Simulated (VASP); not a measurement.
# BaS (Fm-3m) in VASP: single point with PBEsol

Aim: the single point of BaS with PBEsol.

All numbers are computed with VASP 6.6.1; they aren't measurements. Logs are shortened: lines on timing, memory, paths and dates and some standing lists are left out, and cuts for length are marked.

**What was measured.**

From a printed reference work, monograph, original work of 1988, for a bulk crystal of BaS at 2 K: band gap 3.806 eV (indirect).

The results are compared with them further down.

## Step 1: The crystal as given

Symmetry: Fm-3m, No. 225, cubic system. Conventional cell: a = 6.333 Å, b = 6.333 Å, c = 6.333 Å, α = 90.00°, β = 90.00°, γ = 90.00°. Ba (site symmetry m-3m) is surrounded by 6 S at 3.17 Å. Around S (site symmetry m-3m) lie 6 Ba at 3.17 Å.

## Step 2: Single point, PBEsol

INCAR reads:

```
ALGO     = Normal         # electronic algorithm
EDIFF    = 1E-6           # SCF threshold, eV
ENCUT    = 520            # plane-wave cutoff, eV
GGA      = PS             # functional
ISIF     = 2              # what is computed and relaxed
ISMEAR   = 0              # smearing method
LASPH    = T              # aspherical terms in the spheres
LCHARG   = F              # write CHGCAR
LREAL    = F              # projectors in reciprocal space
LWAVE    = F              # write WAVECAR
NBANDS   = 15             # bands
NELM     = 60             # most SCF steps
PREC     = Accurate       # precision mode
SIGMA    = 0.02           # smearing width, eV
```

KPOINTS reads:

```
k-points
0
Gamma
  6 6 6
```

POSCAR reads:

```
BaS
1.0
    0.0000000000      3.1663524010      3.1663524010
    3.1663524010      0.0000000000      3.1663524010
    3.1663524010      3.1663524010      0.0000000000
Ba S
1 1
Direct
    0.0000000000      0.0000000000      0.0000000000
    0.5000000000      0.5000000000      0.5000000000
```

Potentials or basis: VASP PAW PBE potentials, release 64 (Ba_sv, S).

Started as:

```console
cat potpaw_PBE.64/Ba_sv/POTCAR potpaw_PBE.64/S/POTCAR > POTCAR
mpirun -np 1 vasp_std > vasp.out
```

OUTCAR:

```text
EDIFF = 1E-6
   ENCUT = 520
   GGA = PS
   ISIF = 2
   ISMEAR = 0
   LASPH = T
   LREAL = F
   NELM = 60
   PREC = Accurate

 ion  position               nearest neighbor table
   1  0.000  0.000  0.000-   2 3.17   2 3.17   2 3.17   2 3.17   2 3.17   2 3.17
   2  0.500  0.500  0.500-   1 3.17   1 3.17   1 3.17   1 3.17   1 3.17   1 3.17

  LATTYP: Found a face centered cubic cell.
 ALAT       =     6.3327048020

  Lattice vectors:

 A1 = (   0.0000000000,   3.1663524010,   3.1663524010)
 A2 = (   3.1663524010,   0.0000000000,   3.1663524010)
 A3 = (   3.1663524010,   3.1663524010,   0.0000000000)

Analysis of symmetry for initial positions (statically):
=====================================================================
 Subroutine PRICEL returns:
 Original cell was already a primitive cell.

 Routine SETGRP: Setting up the symmetry group for a
 face centered cubic supercell.

 Subroutine GETGRP returns: Found 48 space group operations
 (whereof 48 operations were pure point group operations)
 out of a pool of 48 trial point group operations.

The static configuration has the point symmetry O_h .

Analysis of symmetry for dynamics (positions and initial velocities):
=====================================================================
 Subroutine PRICEL returns:
 Original cell was already a primitive cell.

 Routine SETGRP: Setting up the symmetry group for a
 face centered cubic supercell.

 Subroutine GETGRP returns: Found 48 space group operations
 (whereof 48 operations were pure point group operations)
 out of a pool of 48 trial point group operations.

The dynamic configuration has the point symmetry O_h .

 Subroutine INISYM returns: Found 48 space group operations
 (whereof 48 operations are pure point group operations),
 and found     1 'primitive' translations

----------------------------------------------------------------------------------------

                                     Primitive cell

  volume of cell :      63.4904

  direct lattice vectors                    reciprocal lattice vectors
     0.000000000  3.166352401  3.166352401    -0.157910408  0.157910408  0.157910408
     3.166352401  0.000000000  3.166352401     0.157910408 -0.157910408  0.157910408
     3.166352401  3.166352401  0.000000000     0.157910408  0.157910408 -0.157910408

  length of vectors
     4.477898509  4.477898509  4.477898509     0.273508850  0.273508850  0.273508850

  position of ions in fractional coordinates (direct lattice)
     0.000000000  0.000000000  0.000000000
     0.500000000  0.500000000  0.500000000

  ion indices of the primitive-cell ions
   primitive index   ion index
                 1           1
                 2           2

----------------------------------------------------------------------------------------

 KPOINTS: k-points

Automatic generation of k-mesh.
 Grid dimensions read from file:
 generate k-points for:    6    6    6

 Generating k-lattice:

  Cartesian coordinates                     Fractional coordinates (reciprocal lattice)
    -0.026318401  0.026318401  0.026318401     0.166666667  0.000000000  0.000000000
     0.026318401 -0.026318401  0.026318401     0.000000000  0.166666667  0.000000000
     0.026318401  0.026318401 -0.026318401     0.000000000  0.000000000  0.166666667

  Length of vectors
     0.045584808  0.045584808  0.045584808

  Shift w.r.t. Gamma in fractional coordinates (k-lattice)
     0.000000000  0.000000000  0.000000000

 Subroutine IBZKPT returns following result:
 ===========================================

 Found     16 irreducible k-points:

 Following reciprocal coordinates:
            Coordinates               Weight
  0.000000  0.000000  0.000000      1.000000
  0.166667  0.000000  0.000000      8.000000
  0.333333  0.000000  0.000000      8.000000
  0.500000  0.000000  0.000000      4.000000
  0.166667  0.166667  0.000000      6.000000
  0.333333  0.166667  0.000000     24.000000
[... 8 lines left out ...]
 -0.333333  0.333333  0.166667     24.000000
 -0.333333  0.500000  0.166667     12.000000
   k-points           NKPTS =     16   k-points in BZ     NKDIM =     16   number of bands    NBANDS=     15
   number of dos      NEDOS =    301   number of ions     NIONS =      2
   total plane-waves  NPLWV =  46656
   dimension x,y,z NGX =    36 NGY =   36 NGZ =   36
   dimension x,y,z NGXF=    72 NGYF=   72 NGZF=   72
   ions per type =               1   1
   NGX,Y,Z   is equivalent  to a cutoff of  13.37, 13.37, 13.37 a.u.
   NGXF,Y,Z  is equivalent  to a cutoff of  26.73, 26.73, 26.73 a.u.
 SYSTEM =  unknown system
   PREC   = accura    normal or accurate (medium, high low for compatibility)
   ISTART =      0    job   : 0-new  1-cont  2-samecut
   ICHARG =      2    charge: 1-file 2-atom 10-const
   ISPIN  =      1    spin polarized calculation?
   LNONCOLLINEAR =      F non collinear calculations
   LSORBIT =      F    spin-orbit coupling
   LASPH  =      T    aspherical Exc in radial PAW
   ENCUT  =  520.0 eV  38.22 Ry    6.18 a.u.   8.33  8.33  8.33*2*pi/ulx,y,z
   NELM   =     60;   NELMIN=  2; NELMDL= -5     # of ELM steps
   EDIFF  = 0.1E-05   stopping-criterion for ELM
   LREAL  =      F    real-space projection
   EDIFFG = 0.1E-04   stopping-criterion for IOM
   NSW    =      0    number of steps for IOM
   IBRION =     -1    ionic relax: 0-MD 1-quasi-New 2-CG
   NFREE  =      0    steps in history (QN), initial steepest desc. (CG)
   ISIF   =      2    stress and relaxation
   ISYM   =      2    0-nonsym 1-usesym 2-fastsym
   POTIM  = 0.5000    time-step for ionic-motion
   TEBEG  =    0.0;   TEEND  =   0.0 temperature during run
   PSTRESS=    0.0 pullay stress
   NELECT =      16.0000    total number of electrons
   NUPDOWN=      -1.0000    fix difference up-down
   EMIN   =  10.00;   EMAX   =-10.00  energy-range for DOS
   EFERMI =   0.00;   METHOD = LEGACY
   ISMEAR =     0;   SIGMA  =   0.02  broadening in eV -4-tet -1-fermi 0-gaus
   EFERMI_NEDOS =   21; number of points for ismear=-14 and -15
   IALGO  =     38    algorithm
   IMIX   =      4    mixing-type and parameters
     AMIX     =   0.40;   BMIX     =  1.00
     AMIX_MAG =   1.60;   BMIX_MAG =  1.00
  volume/ion in A,a.u.               =      31.75       214.23
  Fermi-wavevector in a.u.,A,eV,Ry     =   1.034060  1.954089 14.548428  1.069279
  Thomas-Fermi vector in A             =   2.168337
   LORBIT       =      0    0 simple, 1 ext, 2 COOP (PROOUT), +10 PAW based schemes
   GGA     = PS    functional components
   LHFCALC =     F    Hartree Fock is set to
   AEXX    =    0.0000 exact exchange contribution
   IVDW    =     0    specifies the selected vdW correction
   LEPSILON=     F    determine dielectric tensor
   LRPA    =     F    only Hartree local field effects (RPA)
 non-spin polarized calculation
 Gauss-broadening in eV      SIGMA  =   0.02
  energy-cutoff  :      520.00
  volume of cell :       63.49
 maximum number of plane-waves:      1724
 NGX is ok and might be reduce to    36
   NGX = 17   NGY = 17   NGZ = 17

 number of electron      15.9999999 magnetization

 Free energy of the ion-electron system (eV)
  ---------------------------------------------------
  ext. energy  EPLUGINS =         0.00000000
  ---------------------------------------------------
  free energy    TOTEN  =       -10.71709431 eV

  energy without entropy =      -10.71709431  energy(sigma->0) =      -10.71709431

 E-fermi :   1.6755     XC(G=0):  -8.9315

 val. band max:        1.4793430992   @ k =   0.0000   0.0000   0.0000
 cond. band min:       3.4123754276   @ k =   0.5000   0.5000   0.0000
 fundamental gap:      1.9330323283
 Fermi energy:         1.6755208573

 k-point     1 :       0.0000    0.0000    0.0000
  band No.  band energies     occupation
      1     -24.4780      2.00000
      2      -9.5171      2.00000
      3      -9.5171      2.00000
      4      -9.5171      2.00000
      5      -8.9141      2.00000
      6       1.4793      2.00000
      7       1.4793      2.00000
      8       1.4793      2.00000
      9       5.0124      0.00000
     10       5.2623      0.00000
     11       5.2623      0.00000
     12       5.2623      0.00000
     13       6.2442      0.00000
     14       6.2442      0.00000
     15      10.0320      0.00000

 k-point     2 :       0.1667    0.0000    0.0000
  band No.  band energies     occupation
      1     -24.4650      2.00000
      2     -10.0586      2.00000
      3      -9.5279      2.00000
      4      -9.5279      2.00000
      5      -8.3492      2.00000
      6       0.7813      2.00000
      7       1.1090      2.00000
      8       1.1090      2.00000
      9       5.2969      0.00000
     10       5.6881      0.00000
     11       5.6881      0.00000
     12       6.0289      0.00000
     13       7.0647      0.00000
     14       7.0647      0.00000
     15      11.1472      0.00000

 k-point     3 :       0.3333    0.0000    0.0000
  band No.  band energies     occupation
      1     -24.4389      2.00000
      2     -10.6043      2.00000
      3      -9.5492      2.00000
      4      -9.5492      2.00000
      5      -7.7514      2.00000
      6      -0.1845      2.00000
      7       0.5485      2.00000
      8       0.5485      2.00000
      9       5.8644      0.00000
     10       6.8251      0.00000
     11       6.8251      0.00000
     12       7.5138      0.00000
     13       8.8992      0.00000
     14       8.8992      0.00000
     15      11.9600      0.00000
[... 199 lines left out ...]
 k-point    15 :      -0.3333    0.3333    0.1667
  band No.  band energies     occupation
      1     -24.4139      2.00000
      2     -10.4207      2.00000
      3      -9.8228      2.00000
      4      -9.7141      2.00000
      5      -8.0185      2.00000
      6       0.1184      2.00000
      7       0.7499      2.00000
      8       0.8224      2.00000
      9       5.8626      0.00000
     10       5.9798      0.00000
     11       8.1955      0.00000
     12       8.5574      0.00000
     13       8.9195      0.00000
     14      10.8900      0.00000
     15      11.1274      0.00000

 k-point    16 :      -0.3333    0.5000    0.1667
  band No.  band energies     occupation
      1     -24.4101      2.00000
      2     -10.0711      2.00000
      3      -9.9872      2.00000
      4      -9.8205      2.00000
      5      -8.3182      2.00000
      6       0.5298      2.00000
      7       0.9536      2.00000
      8       1.0876      2.00000
      9       4.5636      0.00000
     10       6.9869      0.00000
     11       7.7280      0.00000
     12       8.5218      0.00000
     13       9.1222      0.00000
     14       9.8923      0.00000
     15      11.3744      0.00000

------------------------ aborting loop because EDIFF is reached ----------------------------------------

  FORCE on cell =-STRESS in cart. coord.  units (eV):
  Direction    XX          YY          ZZ          XY          YZ          ZX
  --------------------------------------------------------------------------------------
  -------------------------------------------------------------------------------------
  Total        0.2633764      0.2633764      0.2633764     -0.0000000     -0.0000000      0.0000000
  in kB        6.6462966      6.6462966      6.6462966     -0.0000000     -0.0000000      0.0000000
  external PRESSURE =       6.6462966 kB  Pullay stress =       0.0000000 kB

 VOLUME and BASIS-vectors are now :
 -----------------------------------------------------------------------------
  energy-cutoff  :      520.00
  volume of cell :       63.49
      direct lattice vectors                 reciprocal lattice vectors
     0.000000000  3.166352401  3.166352401    -0.157910408  0.157910408  0.157910408
     3.166352401  0.000000000  3.166352401     0.157910408 -0.157910408  0.157910408
     3.166352401  3.166352401  0.000000000     0.157910408  0.157910408 -0.157910408

 POSITION                                       TOTAL-FORCE (eV/Angst)
 -----------------------------------------------------------------------------------
      0.00000      0.00000      0.00000        -0.000000     -0.000000     -0.000000
      3.16635      3.16635      3.16635         0.000000      0.000000      0.000000
 -----------------------------------------------------------------------------------
    total drift:                                0.000000      0.000000      0.000000

  FREE ENERGIE OF THE ION-ELECTRON SYSTEM (eV)
  ---------------------------------------------------
  free  energy   TOTEN  =       -10.7170943137 eV

  energy  without entropy=      -10.7170943137  energy(sigma->0) =      -10.71709431
```

Run time: 28 s. Hardware: 1 thread of AMD EPYC 7R43 (Zen 3), shared host; peak memory 0.17 GiB.

What came out:

* Free energy: -10.7171 eV
* Pressure: 0.7 GPa
* Band gap on the k mesh: 1.93 eV, indirect (least direct gap 2.06 eV)

Caveat: the PAW data sets were made with another functional, which shifts forces and pressure a little; spin-orbit coupling is left out, which moves the levels of the heavy elements.

## Step 3: Against experiment

Step 2. A measured gap of BaS is 3.806 eV (indirect; 2 K; a printed reference work, monograph, original work of 1988); the calculated 1.93 eV misses it by -1.87 eV. Spin-orbit coupling on Ba is left out. The value is that of PBEsol on a finite k mesh, which can miss the band edges, without temperature or zero-point motion. Semilocal functionals fall short of measured gaps as a rule.
